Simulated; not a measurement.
# FeAs2 (Lollingite): optical response

This session takes FeAs2 (Lollingite) and sets out to relax the cell, tighten the relaxation for response calculations, derive Seebeck coefficients and conductivity over τ and get the dielectric function.

Method: DFT PBE, scalar-relativistic, plane waves, PAW.

**What is known from experiment.**

Crystallographic data compiled in a reference work give an orthorhombic cell with a = 0.5300 nm, b = 0.5981 nm and c = 0.2882 nm [4], which fits the standard setting of Pnnm. Compiled room-temperature distances are 2.492 Å for the As–As dimer and 2.362 and 2.387 Å for Fe–As [3]; another compilation gives a mean Fe–As distance of 2.36 Å [2]. The shorter Fe–As length is assigned to four bonds and the longer to two [3], but the reverse is usual for löllingite, so these multiplicities are doubtful. Thermal expansion and zero-point motion should make the room-temperature distances longer than those of a static lattice, by roughly a few thousandths of an ångström.

⁵⁷Fe Mössbauer spectroscopy at room temperature gives octahedral iron a quadrupole splitting of 1.65 ± 0.01 mm/s and a centre shift of 0.30 ± 0.01 mm/s (presumably relative to α-Fe), both compiled values [1]. Natural löllingite can contain cobalt, nickel and sulphur, so compiled data under the mineral name are not a fine test of a calculation for pure FeAs₂.

Electrical resistivity of single crystals grown by chemical vapour transport is thermally activated above 200 K, with a gap of about 200 meV [5]. Between 50 and 180 K the behaviour is metallic, which the source tentatively ascribes to impurity states in the gap [5]. A reference work lists an energy gap of 0.25 eV [6].

Thermopower measurements on crystals grown in the same way show a peak of 7 mV/K in magnitude below 20 K, about 40% of that in FeSb₂ [5].

For the heat capacity, an old compiled value of 17.8 cal/(K mol) covers 283–373 K [7]. It lies close to the classical limit for three atoms per formula unit.

Sources

[1] a printed reference work, on Moessbauer parameters of iron-bearing minerals
[2] a printed reference work, on octahedral covalent radii and interatomic distances in crystals
[3] a printed reference work, on structure and properties of transition-metal dipnictides
[4] a printed reference work, on crystallographic parameters of transition metal compound semiconductors
[5] "Highly Dispersive Electron Relaxation and Colossal Thermoelectricity in the Correlated Semiconductor FeSb$_2$" (2013, arXiv:1309.3048)
[6] a printed reference work, on heats of atomization and semiconductor energy gaps
[7] a printed reference work, on heat capacities of elements and inorganic compounds

The runs below aren't set against these values.

### Step 1. The starting structure

Symmetry: Pnnm, No. 58, orthorhombic system. Conventional cell: a = 5.301 Å, b = 5.986 Å, c = 2.882 Å, α = 90.00°, β = 90.00°, γ = 90.00°. Fe (site symmetry 2/m) is surrounded by 6 As at 2.36 to 2.39 Å. Around As (site symmetry m) lie 3 Fe at 2.36 to 2.39 Å and 1 As at 2.49 Å.

Coordinates:

```
Fe As
1.0
     5.30120    0.00000    0.00000
     0.00000    5.98580    0.00000
     0.00000    0.00000    2.88220
Fe As
2 4
Cartesian
  0.0000 0.0000 0.0000
  2.6506 2.9929 1.4411
  0.9346 2.1693 0.0000
  4.3666 3.8165 0.0000
  3.5852 0.8236 1.4411
  1.7160 5.1622 1.4411
```

Source of the structure: the Crystallography Open Database.

### Step 2. Quick check of gap, pressure and forces

File input.yaml:

```yaml
crystal:
  lattice:
    - [5.3012, 0.0, 0.0]
    - [0.0, 5.9858, 0.0]
    - [0.0, 0.0, 2.8822]
  atoms:
    - { symbol: Fe, position: [0.0, 0.0, 0.0] }
    - { symbol: Fe, position: [0.5, 0.5, 0.5] }
    - { symbol: As, position: [0.1763, 0.3624, 0.0] }
    - { symbol: As, position: [0.8237, 0.6376, 0.0] }
    - { symbol: As, position: [0.6763, 0.1376, 0.5] }
    - { symbol: As, position: [0.3237, 0.8624, 0.5] }
basis:
  ecutwfc: 420
kpoints:
  mp_grid: { grid: [4, 4, 6] }
hamiltonian:
  xc: pbe
scf:
  occupations: { method: gaussian, width: 0.1 }
output:
  forces: true
  stress: true
  eigenvalues: true
```

The run is started by

```console
$ dft run input.yaml --threads 4 --pin off --max-ram 10240MiB --backend cpu --events-out ev --progress --plain --runs-dir out
```

Log, cut to the lines that bear on the results:

```text
Warning: RAYON_NUM_THREADS=4 ignored (pool sized by the plan → 4); use --threads N
[...]
Pseudopotentials: kind: paw
Pseudopotential: Fe, paw, valence charge 16, recommended cutoff 420 eV (normal), Fe.paw
Pseudopotential: As, paw, valence charge 15, recommended cutoff 420 eV (normal), As.paw
Functional definition: PBE
[...]
Crystal: 6 atoms, lattice volume = 91.458 Å³
Basis set: ecut = 420 eV, 1781 PW (Γ), exchange–correlation on 72×90×40 points (8 copies of the dense FFT grid, shifted against one another)
Bands: 56, of which v1, the nominal top of the filled ones, is band 46 counted from 1 (45 counted from 0)
Symmetry: 8 space group operations
Space group: Pnnm (ITA 58), of the structure as read, at distance tolerance 4.5e-5 Å
[...]
SCF converged after 7 iterations
Free energy (F): -28387.082463 eV
[...]
E sigma→0 (E₀):  -28387.082287 eV
Entropy (-TS):   -0.000353 eV (-0.059 meV/atom)
Fermi energy:    14.731356 eV
[...]
--- Forces (eV/Å), atoms counted from 1 ---
  atom   1  Fe     0.00000000     0.00000000     0.00000000
  atom   2  Fe     0.00000000     0.00000000     0.00000000
  atom   3  As     0.23070640    -0.13697765     0.00000000
  atom   4  As    -0.23070640     0.13697765     0.00000000
  atom   5  As     0.23070640     0.13697765     0.00000000
  atom   6  As    -0.23070640    -0.13697765     0.00000000
[...]
--- Stress (GPa, compression-positive) ---
        0.288146       0.000000       0.000000
        0.000000       0.443930       0.000000
        0.000000       0.000000       0.204547
  P = ⅓ Tr σ = 0.3122 GPa (3.122 kbar)
--- Band table (eV; the first three rows and the last of 36) ---
[...]
```

Wall time 5.4 s (4 threads of Intel Xeon at 2.50GHz (Skylake/Cascade Lake), shared host); peak memory 0.54 GiB.

From the probe: pressure 0.3 GPa, largest force 0.27 eV/Å, gap on this mesh 0.32 eV. The gap decides the next run's mesh: 8×6×12 points and a smearing of 0.02 eV.

(Part 1 of 3 ends here.)
